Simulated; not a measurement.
# GaN: single point

The task, for GaN: one run (single point).

Method: DFT HSE06, scalar-relativistic, plane waves, PAW.

**The experiment to reproduce.**

Reference works give room-temperature lattice constants of a = 3.189 Å and c = 5.185 Å [3] and a density of 6.1 g/cm³ [7]. Electron microscopy and diffraction on an epitaxial film on AlN-buffered sapphire gave spacings of 2.59 Å for (0002) and 2.76 Å for (10-10) [14], which match these constants to the precision quoted. The compiled linear expansion coefficients, probably means over a range above room temperature, are 3.17 × 10⁻⁶ /K along c and 5.59 × 10⁻⁶ /K along a [10]; the latter is high against the usual value of roughly 4 × 10⁻⁶ /K. A compiled Poisson's ratio of 0.378 for <0001>, from X-ray measurements of the relative changes of a and c [11], is unusual: the commonly accepted elastic constants give about 0.2 for uniaxial stress along c, and a strain ratio of about 0.5 for biaxial stress in the basal plane. Compiled Raman frequencies at room temperature are 145 (E2 low), 533 (A1 TO), 560 (E1 TO), 567 (E2 high) and 735 cm⁻¹ (A1 LO) [4]; an LO phonon energy of 91.2 meV [10] corresponds to the last of these. The molar specific heat is listed as 38 J/(mol K) at room temperature [5]. Calorimetry on solution-grown single crystals, n-type through oxygen donors, gave a Debye temperature of 863 ± 3 K from a fit between 300 and 1400 K, taken as independent of temperature and with a linear term for thermal expansion [6]. The compiled static dielectric constant is 9.5 perpendicular and 10.4 parallel to c [1], and the high-frequency constant is 5.35 [9].

The compiled band gap is 3.4 eV at 300 K and 3.5 eV at 0 K, and rises with pressure by 4.2 × 10⁻⁶ eV/bar [2]. Even the 0 K gap is lowered by zero-point motion, so a static-lattice gap should be larger. The A, B and C exciton transitions are listed at 3.4751 ± 0.0005, 3.4815 ± 0.001 and 3.493 ± 0.005 eV [4]. The corresponding exciton energies of 20 and 18.5 meV (A and B, photoreflectance) and 22.4 meV (C, photoluminescence) [4] are evidently binding energies; that of A is below the roughly 25 meV now usually accepted. Cyclotron resonance at 6 K gave an electron polaron mass of 0.22 m0 [4], which exceeds the bare band mass. An acoustic deformation potential of 8.54 eV for conduction electrons was deduced, without screening, from low-temperature mobilities of a two-dimensional electron gas [15]. In photoemission from a thick film on c-plane sapphire, Ga 3d and N 1s lie 17.67 and 394.96 eV below the valence-band maximum [8]. An A-plane film on R-plane sapphire, with the band edge extrapolated linearly to 2.06 ± 0.03 eV and Ga 3d at 19.70 eV [13], gives a Ga 3d separation in close agreement. For an unintentionally doped n-type epilayer on sapphire, a photoluminescence activation energy of 0.51 eV was interpreted as the capture barrier for DX-centre formation, with oxygen proposed as the donor [12]. That assignment is doubtful, since oxygen in GaN is known as a shallow donor at ambient pressure.

Sources

[1] a printed reference work, on semiconductor material properties and physical constants tables
[2] a printed reference work, on semiconductor band gaps and basic material parameters
[3] a printed reference work, on crystal structure and properties of common semiconductors
[4] a printed reference work, on lattice and electronic properties of gallium compounds
[5] a printed reference work, on thermal properties of wide bandgap nitride semiconductors
[6] "Heat capacity of $\alpha$-GaN: Isotope Effects" (2005, arXiv:cond-mat/0503522)
[7] a printed reference work, on crystal structures of III-V compound semiconductors
[8] "Valence band offset of β-Ga2O3/wurtzite GaN heterostructure measured by X-ray photoelectron spectroscopy" (2012, doi:10.1186/1556-276X-7-562)
[9] a printed reference work, on basic parameters of gallium nitride semiconductor
[10] a printed reference work, on material properties of III-nitride semiconductors and SiC
[11] a printed reference work, on physical properties of gallium and aluminum nitride
[12] "Metastability from Photoluminescence of n-type GaN" (2004, arXiv:cond-mat/0411224)
[13] "Band offsets of non-polar A-plane GaN/AlN and AlN/GaN heterostructures measured by X-ray photoemission spectroscopy" (2014, doi:10.1186/1556-276X-9-470)
[14] "Study of Edge and Screw Dislocation Density in GaN/Al2O3 Heterostructure" (2019, doi:10.3390/ma12244205)
[15] a printed reference work, on electron transport and Hall analysis of GaN

The values used for the comparison:

From “Studying electronic properties in GaN without electrical contacts using γ-γ vs e−-γ Perturbed Angular Correlations”, 2019, pmc:6823545, for a bulk crystal of GaN: band gap 3.503 ± 0.005 eV (direct).

The runs below are set against these values where they give the same quantity.

**1. Starting point**

Symmetry: P6_3mc, No. 186, hexagonal system. The conventional cell has a = 3.189 Å, b = 3.189 Å, c = 5.185 Å, α = 90.00°, β = 90.00°, γ = 120.00°. Ga (site symmetry 3m) is surrounded by 4 N at 1.95 Å. Around N (site symmetry 3m) lie 4 Ga at 1.95 Å.

As a file:

```
CELL_PARAMETERS angstrom
3.18900 0.00000 0.00000
-1.59450 2.76176 0.00000
0.00000 0.00000 5.18500
ATOMIC_POSITIONS crystal
Ga 0.33333 0.66667 0.00000
Ga 0.66667 0.33333 0.50000
N 0.33333 0.66667 0.37700
N 0.66667 0.33333 0.87700
```

**2. Single point: GaN, no spin**

The input, input.yaml:

```yaml
crystal:
  lattice:
    - [3.189, 0.0, 0.0]
    - [-1.5945, 2.7617550127, 0.0]
    - [0.0, 0.0, 5.185]
  atoms:
    - { symbol: Ga, position: [0.3333333333, 0.6666666667, 0.0] }
    - { symbol: Ga, position: [0.6666666667, 0.3333333333, 0.5] }
    - { symbol: "N", position: [0.3333333333, 0.6666666667, 0.377] }
    - { symbol: "N", position: [0.6666666667, 0.3333333333, 0.877] }
scf:
  occupations: { method: gaussian, width: 0.01 }
  n_extra_bands: 10
output:
  eigenvalues: true
  eigenstates:
    kpoints:
      - [0, 0, 0]
      - [0.008791, 0, 0]
      - [0.013186, 0, 0]
      - [0.01978, 0, 0]
      - [0.026373, 0, 0]
      - [0.005075, 0.005075, 0]
      - [0.007613, 0.007613, 0]
      - [0.01142, 0.01142, 0]
      - [0.015226, 0.015226, 0]
      - [0, 0, 0.016504]
      - [0, 0, 0.024757]
      - [0, 0, 0.037135]
      - [0, 0, 0.049513]
    e_range: [-0.6, 5]
  write_density: true
  write_potential: true
  elf: true
  volumetric_format: npy
hamiltonian:
  xc: hse06
kpoints:
  mp_grid: { grid: [8, 8, 5] }
```

Run with:

```sh
$ dft run input.yaml --threads 8 --pin off --max-ram 16384MiB --backend cpu --events-out ev --progress --plain --runs-dir out
```

The program printed (excerpt; [...] marks lines left out):

```text
Warning: RAYON_NUM_THREADS=8 ignored (pool sized by the plan → 8); use --threads N
scf.n_extra_bands = 10 over 18 filled bands (N_el = 36.0): the run solves 28 bands
[...]
Pseudopotentials: kind: paw
Pseudopotential: Ga, paw, valence charge 13, recommended cutoff 420 eV (normal), Ga.paw
Pseudopotential: N, paw, valence charge 5, recommended cutoff 420 eV (normal), N.paw
Functional definition: HSE06
[...]
Crystal: 4 atoms, lattice volume = 45.666 Å³
Basis set: ecut = 420 eV, 917 PW (Γ)
Bands: 28, of which v1, the nominal top of the filled ones, is band 18 counted from 1 (17 counted from 0)
Symmetry: 12 space group operations
Space group: P63mc (ITA 186), of the structure as read, at distance tolerance 3.6e-5 Å
k-points: 30 of 320 (time reversal used)
[...]
SCF iter   1: F=—  HF=-8335.822593 eV  |F-HF|=—  |Δ(HF+E_count)|=         —  Δρ=1.02e-3  dr2=3.37e-4  ethr=1.77e-3  ⟨swp⟩=2.0  Hψ=5477  notcnv=0
[...]
SCF 1 stopped early in 2 iterations: F = -8335.822838 eV  dr2 = 4.63e-5
[...]
Frozen-core exchange: fock
[...]
SCF 2 stopped early in 6 iterations: F = -8336.822547 eV  dr2 = 1.46e-5
hybrid outer 1: dexx = +1.735e-2 eV, tail = 7.62e-5 eV
[...]
Frozen-core exchange: fock
[...]
SCF iter   3: F=-8336.822033 eV  HF=-8336.822033 eV  |F-HF|=4.96e-9  |Δ(HF+E_count)|=   4.91e-8  Δρ=6.50e-6  dr2=2.00e-8  ethr=1.64e-11  ⟨swp⟩=3.7  Hψ=3860  notcnv=0
[...]
hybrid outer 2: dexx = +9.485e-7 eV, tail = 6.52e-8 eV, Δε = 4.51e-3 eV (about 1.68e-4 eV left of the loop's levels)
NSCF: frozen V_eff on 13 k-points
hybrid SCF converged: 2 outer / 9 inner (+2 warm-up), last move |dexx| = 9.49e-7 eV, tail = 6.52e-8 eV
Stability not checked: this state was not tested for a lower state beside it, because the functional holds exact exchange (a hybrid, or Hartree-Fock), whose exchange loop this test does not read (fock_operator; see scf.lower_state_search)
Free energy (F): -8336.822033 eV
Frozen-core exchange: fock
[...]
E sigma→0 (E₀):  -8336.822033 eV
Fermi energy:    10.455300 eV
[...]
--- Band table (eV; the first three rows and the last of 30) ---
  k-point 0: bands = ["-8.6120", "-8.0563", "-6.8136", "-6.7976", "-6.7976", "-6.7383", "-6.7383", "-6.5472", "-6.5472", "-6.4588", "-6.4588", "-4.7459", "1.3233", "7.7472", "7.7472", "8.8459", "8.8697", "8.8697", "12.0408", "14.5380", "19.8357", "20.3319", "20.3319", "21.2684", [...]
[...]
```

Wall time 1.7 min (8 threads of Arm Neoverse N1, shared host); peak memory 2.4 GiB.

Density in a lattice plane of the grid's cell (edges 3.19 and 5.18 Å, at 0.333 of the third edge), which holds Ga and N.

Ten even steps from '0' (0.07 e/Å³) to '9' (41.85 e/Å³):
```
00000000000000
00000000000000
00000000000000
00000000000000
00000000000000
00000000000000
00000000000000
00000000000000
00000000254100
00000000498300
00000000254100
00000000010000
00000000000000
00000000000000
00000000000000
00000000000000
00000000000000
00000000000000
00000000000000
00000000000000
```
Columns run along the first of these edges and rows up along the second, over one cell in 14 and 20 even steps from the bottom left corner. Atoms in the plane (fractional): Ga at (0.67, 0.50), N at (0.67, 0.88).

ELF in the same plane.

Ten even steps from ' ' (0.02) to '@' (0.83):
```
==::..::--++%%@@%%**##@@@@%%
++::....--**@@@@**::--##@@@@
**::....--##@@@@++::--##@@%%
++::....--**%%@@%%##%%@@@@%%
--..    ::==##@@@@@@@@@@%%**
..      ..::==++********++--
..        ..::::::::::::::..
............::....    ..::..
::------::::::..        ..::
::++****==--::..  ....  ..::
==**####**--::..        ..::
++##%%####==::::..  ....::--
**########++--::::::::::::--
++********==--..........::--
--==++++==--....        ..::
..::----::..              ..
............                
............::----==----::..
::......::::==**########**--
--::::::::==##@@@@@@@@@@%%**
```
Columns run along the first of these edges and rows up along the second, over one cell in 14 and 20 even steps from the bottom left corner. Atoms in the plane (fractional): Ga at (0.67, 0.50), N at (0.67, 0.88).

Both are smooth fields of the valence electrons: close to the nuclei they are not physical.

The highest ELF values outside the cores: 0.85 in the shell around N, 0.6 Å from N.

**3. Results**

| step | volume (Å³/atom) | pressure (GPa) | energy (eV) | gap on the mesh (eV) | time |
| --- | --- | --- | --- | --- | --- |
| 2 | 11.42 | n/a | -8336.822 | 3.17 | 1.7 min |

In words: Against the measured gap of GaN, 3.503 eV (direct; quoted in “Studying electronic properties in GaN without electrical contacts using γ-γ vs e−-γ Perturbed Angular Correlations”, 2019, pmc:6823545), the calculated 3.17 eV is off by -0.33 eV. It is a Kohn-Sham gap, without temperature or zero-point motion.
